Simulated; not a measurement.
# BW₂: energy over volume and cell shape, part 3 of 3

How does the energy of BW₂ (I4/mcm, No. 140; 6 atoms in the cell) change over two coordinates at once? A grid of runs gives the map.

DFT PBEsol, scalar-relativistic, plane waves, PAW. Earlier steps stand in the parts before.

### Step 5. Plan of the scan

The energy is mapped over volume and the cell's shape.

The axes are (1) volume per atom: 11 values from 10.677 to 13.590 Å³; (2) c/a of the conventional cell: 11 values from 0.792 to 0.930.

Nothing else is relaxed (fractional coordinates fixed). Energies count from the relaxed crystal. Points are written as (first, second).

Below, 8 of the grid's runs; all are launched alike.

### Step 6. Point (12.425 Å³, 0.818)

input.yaml reads:

```yaml
crystal:
  lattice:
    - [-2.8351770415, 2.8351770415, 2.3186077845]
    - [2.8351770415, -2.8351770415, 2.3186077845]
    - [2.8351770415, 2.8351770415, -2.3186077845]
  atoms:
    - { symbol: B, position: [0.25, 0.25, 0.0] }
    - { symbol: B, position: [0.75, 0.75, 0.0] }
    - { symbol: W, position: [0.6699250788, 0.1699250788, 0.8398501576] }
    - { symbol: W, position: [0.1699250788, 0.3300749212, 0.5] }
    - { symbol: W, position: [0.3300749212, 0.8300749212, 0.1601498424] }
    - { symbol: W, position: [0.8300749212, 0.6699250788, 0.5] }
basis:
  ecutwfc: 520.0
kpoints:
  mp_grid: { grid: [12, 12, 12] }
hamiltonian:
  xc: pbesol
scf:
  occupations: { method: gaussian, width: 0.15 }
output:
  forces: true
  stress: true
  eigenvalues: true
```

The run is started by

```bash
$ dft run input.yaml --threads 4 --pin off --max-ram 8192MiB --backend cpu --events-out ev --progress --plain --runs-dir out
```

Standard output, cut to the lines that bear on the results:

```text
Warning: RAYON_NUM_THREADS=4 ignored (pool sized by the plan → 4); use --threads N
[...]
Pseudopotentials: kind: paw
Pseudopotential: B, paw, valence charge 3, recommended cutoff 420 eV (normal), B.paw
Pseudopotential: W, paw, valence charge 14, recommended cutoff 420 eV (normal), W.paw
Functional definition: PBEsol
[...]
Crystal: 6 atoms, lattice volume = 74.550 Å³
[...]
  atom   3  W     -0.09704138    -0.09704138    -0.00000000
  atom   4  W      0.09704138    -0.09704138    -0.00000000
  atom   5  W      0.09704138     0.09704138    -0.00000000
  atom   6  W     -0.09704138     0.09704138    -0.00000000
[...]
--- Stress (GPa, compression-positive) ---
      -12.035431       0.000000       0.000000
        0.000000     -12.035431      -0.000000
        0.000000       0.000000       2.182892
  P = ⅓ Tr σ = -7.2960 GPa (-72.960 kbar)
--- Band table (eV; the first three rows and the last of 163) ---
[...]
```

Wall time 6.3 s (4 threads of Arm Neoverse V2, shared host); peak memory 0.71 GiB.

That is 25 meV/atom from the zero.

### Step 7. The run at (10.677 Å³, 0.792)

input.yaml, as its differences from that of step 6:

```diff
@@ -2,5 +2,5 @@
   lattice:
-    - [-2.8351770415, 2.8351770415, 2.3186077845]
-    - [2.8351770415, -2.8351770415, 2.3186077845]
-    - [2.8351770415, 2.8351770415, -2.3186077845]
+    - [-2.7244056571, 2.7244056571, 2.1577292804]
+    - [2.7244056571, -2.7244056571, 2.1577292804]
+    - [2.7244056571, 2.7244056571, -2.1577292804]
   atoms:
```

The run is started by

```bash
$ dft run input.yaml --threads 4 --pin off --max-ram 8192MiB --backend cpu --events-out ev --progress --plain --runs-dir out
```

Standard output, cut to the lines that bear on the results:

```text
Warning: RAYON_NUM_THREADS=4 ignored (pool sized by the plan → 4); use --threads N
[...]
[... 4 set-up lines as earlier in the session ...]
[...]
Crystal: 6 atoms, lattice volume = 64.062 Å³
[...]
  atom   3  W     -0.65997825    -0.65997825     0.00000000
  atom   4  W      0.65997825    -0.65997825    -0.00000000
  atom   5  W      0.65997825     0.65997825     0.00000000
  atom   6  W     -0.65997825     0.65997825    -0.00000000
[...]
--- Stress (GPa, compression-positive) ---
       47.811282      -0.000000       0.000000
       -0.000000      47.811282       0.000000
        0.000000       0.000000      84.544727
  P = ⅓ Tr σ = 60.0558 GPa (600.558 kbar)
--- Band table (eV; the first three rows and the last of 163) ---
[...]
```

Run time: 5.8 s. Hardware: 4 threads of Arm Neoverse V2, shared host; peak memory 0.66 GiB.

That is 304 meV/atom from the zero.

### Step 8. The run at (11.842 Å³, 0.858)

input.yaml, as its differences from that of step 7:

```diff
@@ -2,5 +2,5 @@
   lattice:
-    - [-2.7244056571, 2.7244056571, 2.1577292804]
-    - [2.7244056571, -2.7244056571, 2.1577292804]
-    - [2.7244056571, 2.7244056571, -2.1577292804]
+    - [-2.7457332373, 2.7457332373, 2.3561320882]
+    - [2.7457332373, -2.7457332373, 2.3561320882]
+    - [2.7457332373, 2.7457332373, -2.3561320882]
   atoms:
```

The run is started by

```bash
$ dft run input.yaml --threads 4 --pin off --max-ram 8192MiB --backend cpu --events-out ev --progress --plain --runs-dir out
```

Standard output, cut to the lines that bear on the results:

```text
[...]
SCF converged after 6 iterations
Free energy (F): -41333.383167 eV
[...]
E sigma→0 (E₀):  -41333.364598 eV
Entropy (-TS):   -0.037138 eV (-6.190 meV/atom)
Fermi energy:    22.448341 eV
[...]
--- Forces (eV/Å), atoms counted from 1 ---
  atom   1  B     -0.00000000    -0.00000000     0.00000000
  atom   2  B     -0.00000000     0.00000000     0.00000000
  atom   3  W     -0.02680377    -0.02680377     0.00000000
  atom   4  W      0.02680377    -0.02680377     0.00000000
  atom   5  W      0.02680377     0.02680377     0.00000000
  atom   6  W     -0.02680377     0.02680377    -0.00000000
[...]
--- Stress (GPa, compression-positive) ---
        8.911960       0.000000      -0.000000
        0.000000       8.911960      -0.000000
       -0.000000      -0.000000       8.964509
  P = ⅓ Tr σ = 8.9295 GPa (89.295 kbar)
--- Band table (eV; the first three rows and the last of 163) ---
[...]
```

It took 6.1 s on 4 threads of Arm Neoverse V2, shared host; peak memory 0.69 GiB.

That is 8 meV/atom from the zero.

### Step 9. Grid point (12.134 Å³, 0.845)

input.yaml, as its differences from that of step 8:

```diff
@@ -2,5 +2,5 @@
   lattice:
-    - [-2.7457332373, 2.7457332373, 2.3561320882]
-    - [2.7457332373, -2.7457332373, 2.3561320882]
-    - [2.7457332373, 2.7457332373, -2.3561320882]
+    - [-2.7828693372, 2.7828693372, 2.3501331553]
+    - [2.7828693372, -2.7828693372, 2.3501331553]
+    - [2.7828693372, 2.7828693372, -2.3501331553]
   atoms:
@@ -24 +24,5 @@
   eigenvalues: true
+  write_density: true
+  write_potential: true
+  elf: true
+  volumetric_format: npy
```

The run is started by

```bash
$ dft run input.yaml --threads 4 --pin off --max-ram 8192MiB --backend cpu --events-out ev --progress --plain --runs-dir out
```

Standard output, cut to the lines that bear on the results:

```text
Warning: RAYON_NUM_THREADS=4 ignored (pool sized by the plan → 4); use --threads N
[...]
[... 4 set-up lines as earlier in the session ...]
[...]
Crystal: 6 atoms, lattice volume = 72.801 Å³
[...]
  atom   3  W     -0.04600213    -0.04600213     0.00000000
  atom   4  W      0.04600213    -0.04600213     0.00000000
  atom   5  W      0.04600213     0.04600213     0.00000000
  atom   6  W     -0.04600213     0.04600213     0.00000000
[...]
--- Stress (GPa, compression-positive) ---
       -1.505362      -0.000000       0.000000
       -0.000000      -1.505362       0.000000
        0.000000      -0.000000       3.377577
  P = ⅓ Tr σ = 0.1223 GPa (1.223 kbar)
--- Band table (eV; the first three rows and the last of 163) ---
[...]
```

Run time: 8.7 s. Hardware: 4 threads of Arm Neoverse V2, shared host; peak memory 0.71 GiB.

Axes a, b and c in the maps are those of this run's conventional cell (a, b, c = 5.566, 5.566, 4.700 Å).

Density in a lattice plane of the grid's cell (edges 5.57 and 5.57 Å, at 0.000 of the third edge), which holds W.

Ten even steps from '0' (0.31 e/Å³) to '9' (5.11 e/Å³):
```
000000000000012454310000
000000000000026999730000
000000000000148989951000
002343200000048989951000
025899620000025899620000
048989951000002344200000
148989951000000000000000
026999730000000000000000
012454310000000000000000
000010000000000000001000
000000000000000001345421
000000000000000003799962
100000000000000015998984
000000244320000015998984
000002699852000002699852
000015998984000000234320
000015998984100000000000
000003799962000000000000
000001345421000000000000
000000001000000010000000
```
Columns run along the first of these edges and rows up along the second, over one cell in 24 and 20 even steps from the bottom left corner. Atoms in the plane (fractional): W at (0.17, 0.67), W at (0.33, 0.17), W at (0.83, 0.33), W at (0.67, 0.83).

ELF in the same plane.

Ten even steps from ' ' (0.09) to '@' (0.73):
```
++++++====----::::--==++====**##%%%%**--::--==++
++==--::::::--====++++--::**%%%%**%%@@##::::--++
--::..::::::::::--++==::--##%%--  --@@%%==..--==
::::++######++--::--==::::##@@==..==@@%%==::----
::**@@@@%%@@@@**::::--::::**@@@@%%@@@@**::::--::
::##@@==..==@@%%==::----::::++######++--::--==::
--##%%--  --@@%%==..--==--::..::::::::::--++==::
::**%%%%##%%@@##::::--++++==--::::::--====++++--
====**##%%%%**--::--==++++++++====----::::--==++
++==--::--::::::--==++++**++++==--::::::--::--==
==++==--::::----====++++++++==--::--**%%%%##**==
::--++++====--::::::--==++++--::::##@@%%##%%%%**
--::==++--::::::::::..::--==--..==%%@@--  --%%##
::::==--::--++######++::::----::==%%@@==..==@@##
::::--::::**@@@@%%@@@@**::::--::::**@@@@%%@@@@**
::----::==%%@@==..==@@##::::==--::--++######++::
--==--..==%%@@--  --%%##--::==++--::::::::::..::
++++--::::##@@%%**%%%%**::--++++====--::::::--==
++++==--::--**%%%%##**====++==--::::----====++++
**++++==--::::::--::--==++==--::--::::::--==++++
```
Columns run along the first of these edges and rows up along the second, over one cell in 24 and 20 even steps from the bottom left corner. Atoms in the plane (fractional): W at (0.17, 0.67), W at (0.33, 0.17), W at (0.83, 0.33), W at (0.67, 0.83).

Both are smooth fields of the valence electrons: close to the nuclei they are not physical.

Maxima of ELF outside the ion cores: 0.72 beside B, off the lines to its neighbours, 0.8 Å from B; 0.48 between the atoms, 1.8 Å from W.

On the map this point reads 1.9 meV/atom.

### Step 10. The run at (12.425 Å³, 0.831)

input.yaml, as its differences from that of step 9:

```diff
@@ -2,5 +2,5 @@
   lattice:
-    - [-2.7828693372, 2.7828693372, 2.3501331553]
-    - [2.7828693372, -2.7828693372, 2.3501331553]
-    - [2.7828693372, 2.7828693372, -2.3501331553]
+    - [-2.8200850801, 2.8200850801, 2.3434907016]
+    - [2.8200850801, -2.8200850801, 2.3434907016]
+    - [2.8200850801, 2.8200850801, -2.3434907016]
   atoms:
@@ -24,5 +24 @@
   eigenvalues: true
-  write_density: true
-  write_potential: true
-  elf: true
-  volumetric_format: npy
```

The run is started by

```bash
$ dft run input.yaml --threads 4 --pin off --max-ram 8192MiB --backend cpu --events-out ev --progress --plain --runs-dir out
```

Standard output, cut to the lines that bear on the results:

```text
[...]
SCF converged after 6 iterations
Free energy (F): -41333.342392 eV
[...]
E sigma→0 (E₀):  -41333.322665 eV
Entropy (-TS):   -0.039454 eV (-6.576 meV/atom)
Fermi energy:    21.275537 eV
[...]
--- Forces (eV/Å), atoms counted from 1 ---
  atom   1  B      0.00000000    -0.00000000     0.00000000
  atom   2  B      0.00000000    -0.00000000     0.00000000
  atom   3  W     -0.05358970    -0.05358970     0.00000000
  atom   4  W      0.05358970    -0.05358970     0.00000000
  atom   5  W      0.05358970     0.05358970     0.00000000
  atom   6  W     -0.05358970     0.05358970     0.00000000
[...]
--- Stress (GPa, compression-positive) ---
      -10.711340       0.000000      -0.000000
        0.000000     -10.711340      -0.000000
        0.000000       0.000000      -1.336612
  P = ⅓ Tr σ = -7.5864 GPa (-75.864 kbar)
--- Band table (eV; the first three rows and the last of 163) ---
[...]
```

Run time: 6.3 s. Hardware: 4 threads of Arm Neoverse V2, shared host; peak memory 0.71 GiB.

That is 15 meV/atom from the zero.

### Step 11. Grid point (13.007 Å³, 0.805)

input.yaml, as its differences from that of step 10:

```diff
@@ -2,5 +2,5 @@
   lattice:
-    - [-2.8200850801, 2.8200850801, 2.3434907016]
-    - [2.8200850801, -2.8200850801, 2.3434907016]
-    - [2.8200850801, 2.8200850801, -2.3434907016]
+    - [-2.89418848, 2.89418848, 2.3292428887]
+    - [2.89418848, -2.89418848, 2.3292428887]
+    - [2.89418848, 2.89418848, -2.3292428887]
   atoms:
```

The run is started by

```bash
$ dft run input.yaml --threads 4 --pin off --max-ram 8192MiB --backend cpu --events-out ev --progress --plain --runs-dir out
```

Standard output, cut to the lines that bear on the results:

```text
Warning: RAYON_NUM_THREADS=4 ignored (pool sized by the plan → 4); use --threads N
[...]
[... 4 set-up lines as earlier in the session ...]
[...]
Crystal: 6 atoms, lattice volume = 78.042 Å³
[...]
  atom   3  W     -0.05342376    -0.05342376     0.00000000
  atom   4  W      0.05342376    -0.05342376    -0.00000000
  atom   5  W      0.05342376     0.05342376     0.00000000
  atom   6  W     -0.05342376     0.05342376    -0.00000000
[...]
--- Stress (GPa, compression-positive) ---
      -25.558609       0.000000       0.000000
        0.000000     -25.558609      -0.000000
       -0.000000       0.000000      -9.260705
  P = ⅓ Tr σ = -20.1260 GPa (-201.260 kbar)
--- Band table (eV; the first three rows and the last of 163) ---
[...]
```

Wall time 6.5 s (4 threads of Arm Neoverse V2, shared host); peak memory 0.73 GiB.

Energy on the map's scale: 88 meV/atom.

### Step 12. The run at (12.134 Å³, 0.872)

input.yaml, as its differences from that of step 11:

```diff
@@ -2,5 +2,5 @@
   lattice:
-    - [-2.89418848, 2.89418848, 2.3292428887]
-    - [2.89418848, -2.89418848, 2.3292428887]
-    - [2.89418848, 2.89418848, -2.3292428887]
+    - [-2.7533021374, 2.7533021374, 2.4008794638]
+    - [2.7533021374, -2.7533021374, 2.4008794638]
+    - [2.7533021374, 2.7533021374, -2.4008794638]
   atoms:
```

The run is started by

```bash
$ dft run input.yaml --threads 4 --pin off --max-ram 8192MiB --backend cpu --events-out ev --progress --plain --runs-dir out
```

Standard output, cut to the lines that bear on the results:

```text
[...]
SCF converged after 6 iterations
Free energy (F): -41333.418992 eV
[...]
E sigma→0 (E₀):  -41333.400972 eV
Entropy (-TS):   -0.036041 eV (-6.007 meV/atom)
Fermi energy:    21.846223 eV
[...]
--- Forces (eV/Å), atoms counted from 1 ---
  atom   1  B     -0.00000000     0.00000000     0.00000000
  atom   2  B     -0.00000000     0.00000000     0.00000000
  atom   3  W      0.04982462     0.04982462     0.00000000
  atom   4  W     -0.04982462     0.04982462     0.00000000
  atom   5  W     -0.04982462    -0.04982462     0.00000000
  atom   6  W      0.04982462    -0.04982462     0.00000000
[...]
--- Stress (GPa, compression-positive) ---
        1.651171      -0.000000       0.000000
       -0.000000       1.651171       0.000000
        0.000000      -0.000000      -3.226894
  P = ⅓ Tr σ = 0.0251 GPa (0.251 kbar)
--- Band table (eV; the first three rows and the last of 163) ---
[...]
```

It took 6.3 s on 4 threads of Arm Neoverse V2, shared host; peak memory 0.7 GiB.

Energy on the map's scale: 2.0 meV/atom.

### Step 13. Point (12.134 Å³, 0.831)

input.yaml, as its differences from that of step 12:

```diff
@@ -2,5 +2,5 @@
   lattice:
-    - [-2.7533021374, 2.7533021374, 2.4008794638]
-    - [2.7533021374, -2.7533021374, 2.4008794638]
-    - [2.7533021374, 2.7533021374, -2.4008794638]
+    - [-2.7978581506, 2.7978581506, 2.3250201231]
+    - [2.7978581506, -2.7978581506, 2.3250201231]
+    - [2.7978581506, 2.7978581506, -2.3250201231]
   atoms:
```

The run is started by

```bash
$ dft run input.yaml --threads 4 --pin off --max-ram 8192MiB --backend cpu --events-out ev --progress --plain --runs-dir out
```

Standard output, cut to the lines that bear on the results:

```text
[...]
SCF converged after 6 iterations
Free energy (F): -41333.382921 eV
[...]
E sigma→0 (E₀):  -41333.363580 eV
Entropy (-TS):   -0.038681 eV (-6.447 meV/atom)
Fermi energy:    21.848848 eV
[...]
--- Forces (eV/Å), atoms counted from 1 ---
  atom   1  B      0.00000000    -0.00000000     0.00000000
  atom   2  B     -0.00000000    -0.00000000    -0.00000000
  atom   3  W     -0.09192855    -0.09192855     0.00000000
  atom   4  W      0.09192855    -0.09192855     0.00000000
  atom   5  W      0.09192855     0.09192855    -0.00000000
  atom   6  W     -0.09192855     0.09192855    -0.00000000
[...]
--- Stress (GPa, compression-positive) ---
       -3.061153       0.000000      -0.000000
        0.000000      -3.061153       0.000000
       -0.000000       0.000000       7.090462
  P = ⅓ Tr σ = 0.3227 GPa (3.227 kbar)
--- Band table (eV; the first three rows and the last of 163) ---
[...]
```

Wall time 6 s (4 threads of Arm Neoverse V2, shared host); peak memory 0.7 GiB.

That is 8 meV/atom from the zero.

### Step 14. The map

121 points were computed. Energies in meV/atom, from the relaxed crystal:

```
c/a of the conventional cell ↓, volume per atom (Å³) →  10.677  10.969  11.260  11.551  11.842  12.134  12.425  12.716  13.007  13.298  13.590
                                                 0.930     292     198     130      84      56      46      52      70     101     142     192
                                                 0.915     272     180     112      66      40      31      37      56      87     129     180
                                                 0.900     256     164      97      52      26      18      24      44      76     118     170
                                                 0.886     245     153      86      41      16       8      15      35      68     110     163
                                                 0.872     238     146      80      35      10       2       9      30      62     105     158
                                                 0.858     236     144      78      33       8       0       7      28      61     104     156
                                                 0.845     239     147      80      35      10       2       9      30      62     105     157
                                                 0.831     248     155      88      42      17       8      15      35      67     110     162
                                                 0.818     261     168     100      54      27      18      25      44      76     118     170
                                                 0.805     280     186     117      70      43      33      38      57      88     130     181
                                                 0.792     304     209     138      90      62      51      56      74     104     145     195
```

The largest force on an atom (eV/Å) at each point:

```
c/a of the conventional cell ↓, volume per atom (Å³) →  10.677  10.969  11.260  11.551  11.842  12.134  12.425  12.716  13.007  13.298  13.590
                                                 0.930    0.40    0.41    0.42    0.42    0.42    0.42    0.41    0.41    0.41    0.40    0.40
                                                 0.915    0.24    0.26    0.28    0.29    0.30    0.31    0.32    0.32    0.32    0.32    0.32
                                                 0.900    0.10    0.14    0.17    0.19    0.20    0.22    0.23    0.24    0.25    0.26    0.27
                                                 0.886    0.02    0.02    0.06    0.09    0.12    0.14    0.16    0.18    0.20    0.21    0.22
                                                 0.872    0.13    0.08    0.03    0.01    0.04    0.07    0.10    0.12    0.15    0.17    0.19
                                                 0.858    0.25    0.18    0.13    0.08    0.04    0.00    0.04    0.07    0.10    0.13    0.15
                                                 0.845    0.37    0.29    0.23    0.17    0.11    0.07    0.02    0.02    0.06    0.10    0.13
                                                 0.831    0.49    0.40    0.33    0.25    0.19    0.13    0.08    0.03    0.02    0.06    0.10
                                                 0.818    0.62    0.52    0.43    0.35    0.27    0.20    0.14    0.08    0.02    0.03    0.08
                                                 0.805    0.77    0.65    0.55    0.45    0.36    0.28    0.21    0.14    0.08    0.02    0.04
                                                 0.792    0.93    0.80    0.68    0.57    0.47    0.38    0.29    0.21    0.14    0.07    0.01
```

The pressure (GPa) at each point:

```csv
"c/a of the conventional cell ↓, volume per atom (Å³) →",10.677,10.969,11.260,11.551,11.842,12.134,12.425,12.716,13.007,13.298,13.590
0.930,59,44,31,20,10,1,−7,−14,−20,−25,−30
0.915,58,44,31,20,10,1,−7,−14,−20,−26,−30
0.900,58,43,31,19,9,0,−7,−14,−21,−26,−31
0.886,58,43,30,19,9,0,−8,−15,−21,−26,−31
0.872,58,43,30,19,9,0,−8,−15,−21,−26,−31
0.858,58,43,30,19,9,0,−8,−15,−21,−26,−31
0.845,58,43,31,19,9,0,−8,−15,−21,−26,−31
0.831,58,44,31,19,9,0,−8,−15,−21,−26,−31
0.818,59,44,31,20,10,1,−7,−14,−20,−26,−31
0.805,59,45,32,20,10,1,−7,−14,−20,−26,−30
0.792,60,45,32,21,11,2,−6,−13,−20,−25,−30
```

### Step 15. Outcome

This closing draws on all 3 parts. Changes of volume or cell count from the first structure of part 1.

| quantity | value |
| --- | --- |
| relaxed cell (conventional) | a = 5.536 Å, b = 5.536 Å, c = 4.751 Å, α = 90.00°, β = 90.00°, γ = 90.00° |
| space group (0.01 Å) | I4/mcm (No. 140) |
| volume | 12.13 Å³/atom |
| lowest point | (12.134 Å³, 0.858), 0 meV/atom |
| highest computed point | (10.677 Å³, 0.792), 304 meV/atom above the lowest |
| largest force on an atom (eV/Å) | 0.00 at (12.134 Å³, 0.858) to 0.93 at (10.677 Å³, 0.792); 0.00 at the lowest point |
| pressure (GPa) | −31 at (13.590 Å³, 0.858) to 60 at (10.677 Å³, 0.792); 0 at the lowest point |
| time for all points | 13 min on 4 threads, shared host |

In words: The cell shrank by 1.0 % in volume on relaxing. The start is a reported cell, which holds thermal expansion that this zero-temperature run lacks. Measured lattice constant a of BW2: 5.564 Å (a printed reference work, data compilation, original work of 1947). This calculation gives 5.536 Å (-0.5 %). Against the measured lattice constant c of BW2, 4.74 Å (a printed reference work, data compilation, original work of 1947), the calculated 4.751 Å is off by +0.2 %. That is the cell relaxed with PBEsol, without thermal expansion or zero-point motion. The lowest computed point is at (12.134 Å³, 0.858), which is the relaxed crystal itself. The grid shows no other well, apart from its symmetry copies. The highest computed point, (10.677 Å³, 0.792), lies 304 meV/atom above the lowest. Round the minimum the two coordinates are nearly uncoupled. Spin-orbit coupling is left out for W.
